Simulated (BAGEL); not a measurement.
# Br2 (bromine): B3LYP/aug-cc-pVTZ (density fitting with cc-pvqz-jkfit)

Aim: the energy change on altering one bond length of Br2 (bromine) at B3LYP/aug-cc-pVTZ (density fitting with cc-pvqz-jkfit), from 2 runs. 

Program for the calculation: BAGEL 1.2.2.

11 further runs of the same task are left out: 11 set aside as unsound or not needed.

**What is known from experiment.**

Measured properties of the free Br₂ molecule

All values concern gaseous Br₂, and all except those from [15] are compiled in reference works. The equilibrium bond length of the ground state, from molecular spectroscopy, is 228.10 pm [2]. The rotational constants are Bₑ = 0.082107 cm⁻¹ and B₀ = 0.081948 cm⁻¹ [6]. For ⁷⁹Br₂ the harmonic wavenumber ωₑ is 325.321 cm⁻¹ from molecular spectroscopy [2] and 325.26 ± 0.1 cm⁻¹ from resonance Raman scattering of the gas [7]. Another compiled harmonic value is 323.2 cm⁻¹ [8]. The isotopologue matters at this level, since ωₑ of ⁷⁹Br⁸¹Br lies about 2 cm⁻¹ below that of ⁷⁹Br₂.

The spectroscopic dissociation energy D₀ is 1.9707 eV [2]. Spin-orbit coupling stabilises the separated atoms more than the molecule and lowers this energy by roughly 0.3 eV, which is decisive for a calculation that omits it; zero-point motion takes off a further 0.02 eV. At 298 K the bond dissociation energy is given as 46.1 kcal/mol [1] and 193 kJ/mol [3], which agree after conversion.

The formation enthalpy of the gas is 30.91 kJ/mol at 298 K, relative to liquid bromine [4], and 10.922 ± 0.03 kcal/mol at 0 K [5], where the stable element is solid. Both therefore include the cohesion of a condensed phase.

The first ionisation potential is 10.52 eV [12], and the average dipole polarizability is 7.02 × 10⁻²⁴ cm³ [11].

Two Rydberg states were reached from the ground state by (2+1) REMPI in a supersonic jet in helium, at a rotational temperature of about 25 K. The v = 1 level of [²Π₁/₂]c 5d; 0g⁺ was excited at a two-photon energy of about 81405 cm⁻¹ [15]. For the v = 2 level of [²Π₃/₂]c 6d; 0g⁺ the one-photon energy was 40666.5 cm⁻¹ [15], and the transition takes two such photons. These are energies of single vibronic levels, not vertical excitation energies.

Two other bond lengths are 2.284 Å [10] and an average length of 2.286 Å [9]; the equilibrium length above is the one to compare with a calculated energy minimum.

The electron affinity is less certain. It is given as 2.6 eV [14] and 2.53 eV [13], the latter an older value that later measurements place slightly lower.

An absorption maximum of 483 nm is given for ⁷⁹Br₂ [7]. It belongs to the ³Π(0u⁺) component and is not the maximum of the visible band as a whole, which lies near 415 nm.

Sources

[1] a printed reference work, on bond dissociation energies of gaseous molecules
[2] a printed reference work, on vibration-rotation spectra and constants of diatomic molecules
[3] a printed reference work, on chemical bond energies of small molecules
[4] a printed reference work, on standard thermodynamic data and third law
[5] a printed reference work, on enthalpies of formation of small gas molecules
[6] a printed reference work, on rotational constants and moments of inertia of molecules
[7] a printed reference work, on resonance Raman spectroscopy of diatomic species
[8] a printed reference work, on vibrational spectra and constants of diatomic molecules
[9] a printed reference work, on bond lengths and bond energies of small molecules
[10] a printed reference work, on preparation and properties of halogen fluorides
[11] a printed reference work, on average electric dipole polarizabilities of molecules
[12] a printed reference work, on ionic radii, ionisation potentials and electron affinities
[13] a printed reference work, on electron affinities and ionization energies of molecules
[14] a printed reference work, on molecular dipole moments, polarizabilities and electron affinities
[15] "Predissociation Dynamics of Br2 in the [2Π1/2]c5d; 0g+ and [2Π3/2]c6d; 0g+ Rydberg States by Velocity Map Imaging Study" (2022, doi:10.1021/acsomega.2c02921)

The runs below aren't set against these values.

**1. Starting point**

Br2: 2 atoms, total charge 0, spin state singlet. SMILES: `BrBr`. Geometry: relaxed at PBE0-D4/def2-TZVP.

Bond lengths: Br1–Br2 2.281 Å.

**2. The energy at B3LYP/aug-cc-pVTZ (density fitting with cc-pvqz-jkfit)**

File job.json:

```json
{ "bagel": [

{
  "title": "molecule",
  "basis": "aug-cc-pvtz.json",
  "df_basis": "cc-pvqz-jkfit",
  "angstrom": "true",
  "geometry": [
    { "atom": "Br", "xyz": [       0.972980,      -0.325390,       0.498520 ] },
    { "atom": "Br", "xyz": [      -0.972980,       0.325390,      -0.498520 ] }
  ]
},

{ "title": "ks", "xc_func": "b3lyp" },

{ "title": "print", "file": "orbitals.molden", "orbitals": "true" }

]}
```

The basis set aug-cc-pVTZ is read from a file made from the Basis Set Exchange's data (not shown).

The run is started by

```sh
$ BAGEL_NUM_THREADS=1 BAGEL job.json > job.out
```

Log:

```text
* using 1 threads per process

  ===============================================================
  ===============================================================

  *** Geometry ***

  { "atom" : "Br", "xyz" : [      1.838666,     -0.614898,      0.942066 ] },
  { "atom" : "Br", "xyz" : [     -1.838666,      0.614898,     -0.942066 ] },

  Number of auxiliary basis functions:      436

  Since a DF basis is specified, we compute 2- and 3-index integrals:
    o Being stored without compression. Storage requirement is 0.049 GB

  Number of basis functions:      118
  Number of electrons      :       70

    * METHOD: MOLECULE                             0.37

  *** Kohn-Sham DFT ***

    * Removing 1762 points whose weight is below 1.00e-10
    * Grid points: 28050

  === Nuclear Repulsion ===
   284.1537568455

       - DIIS with orbital gradients will be used.

  === KS iteration (b3lyp / aug-cc-pvtz.json) ===
      0      -5108.46027902          0.11041925           0.30
      1      -4909.00452920          0.37514478           0.27
      2      -5120.13017526          0.10425194           0.27
      3      -5146.42658918          0.06357057           0.26
      4      -5147.83887250          0.02906719           0.26
      5      -5148.26285395          0.01904923           0.26
      6      -5148.44996012          0.00213082           0.26
      7      -5148.45318601          0.00050199           0.26
      8      -5148.45337062          0.00001515           0.26
      9      -5148.45337072          0.00000444           0.26
     10      -5148.45337073          0.00000023           0.26
     11      -5148.45337073          0.00000006           0.26
     12      -5148.45337073          0.00000001           0.26
     13      -5148.45337073          0.00000000           0.26
    * SCF iteration converged.

    * Permanent dipole moment:
           (    0.000000,    -0.000000,     0.000000) a.u.

    * METHOD: KS                                   3.87

    * METHOD: PRINT                                0.04

  ===============================================================
```

It took 4.5 s on 1 thread of Arm Neoverse V1, shared host; peak memory 0.26 GiB.

**3. The distorted shape, same level**

File calc.json:

```json
{ "bagel" : [

{
  "title" : "molecule",
  "basis" : "aug-cc-pvtz.json",
  "df_basis" : "cc-pvqz-jkfit",
  "angstrom" : true,
  "geometry" : [
    { "atom" : "Br", "xyz" : [       1.556768,      -0.520624,       0.797632 ] },
    { "atom" : "Br", "xyz" : [      -0.972980,       0.325390,      -0.498520 ] }
  ]
},

{
  "title" : "ks",
  "xc_func" : "b3lyp"
},

{
  "title" : "print",
  "file" : "orbitals.molden",
  "orbitals" : true
}

]}
```

The basis set aug-cc-pVTZ is read from a file made from the Basis Set Exchange's data (not shown).

The run is started by

```sh
$ BAGEL_NUM_THREADS=1 BAGEL calc.json > calc.out
```

Log:

```text
* using 1 threads per process

  ===============================================================
  ===============================================================

  *** Geometry ***

  { "atom" : "Br", "xyz" : [      2.941865,     -0.983837,      1.507306 ] },
  { "atom" : "Br", "xyz" : [     -1.838666,      0.614898,     -0.942066 ] },

  Number of auxiliary basis functions:      436

  Since a DF basis is specified, we compute 2- and 3-index integrals:
    o Being stored without compression. Storage requirement is 0.049 GB

  Number of basis functions:      118
  Number of electrons      :       70

    * METHOD: MOLECULE                             0.35

  *** Kohn-Sham DFT ***

    * Removing 1412 points whose weight is below 1.00e-10
    * Grid points: 28400

  === Nuclear Repulsion ===
   218.5798129581

       - DIIS with orbital gradients will be used.

  === KS iteration (b3lyp / aug-cc-pvtz.json) ===
      0      -5111.14128811          0.10181630           0.27
      1      -4923.50070683          0.34637464           0.24
      2      -5122.09730046          0.09466301           0.23
      3      -5146.79995474          0.05222324           0.23
      4      -5147.66941709          0.02992352           0.25
      5      -5148.14397542          0.01946637           0.26
      6      -5148.39669907          0.00363988           0.25
      7      -5148.40541294          0.00030251           0.25
      8      -5148.40547942          0.00001395           0.23
      9      -5148.40547957          0.00000101           0.24
     10      -5148.40547957          0.00000009           0.23
     11      -5148.40547957          0.00000005           0.23
     12      -5148.40547957          0.00000005           0.25
     13      -5148.40547957          0.00000001           0.26
    * SCF iteration converged.

    * Permanent dipole moment:
           (    0.000002,    -0.000001,     0.000001) a.u.

    * METHOD: KS                                   3.59

    * METHOD: PRINT                                0.04

  ===============================================================
```

Wall time 4.2 s (1 thread of Arm Neoverse V1, shared host); peak memory 0.26 GiB.

**4. Summary of results**

At B3LYP/aug-cc-pVTZ (density fitting with cc-pvqz-jkfit):

```
                                                           quantity           value
                                          first shape: total energy  -5148.45337 Eh
                                         first shape: dipole moment          0.00 D
                                           first shape: HOMO energy        -7.87 eV
                                           first shape: LUMO energy        -3.81 eV
                                         first shape: HOMO–LUMO gap         4.06 eV
                                      distorted shape: total energy  -5148.40548 Eh
                                     distorted shape: dipole moment          0.00 D
                                       distorted shape: HOMO energy        -8.60 eV
                                       distorted shape: LUMO energy        -6.60 eV
                                     distorted shape: HOMO–LUMO gap         2.00 eV
energy change with the Br1–Br2 bond stretched from 2.281 to 2.966 Å        1.303 eV
```

With the Br1–Br2 bond stretched from 2.281 to 2.966 Å the energy rises by 1.30 eV (126 kJ/mol). The first shape isn't relaxed at this level, so the change isn't measured from a minimum.
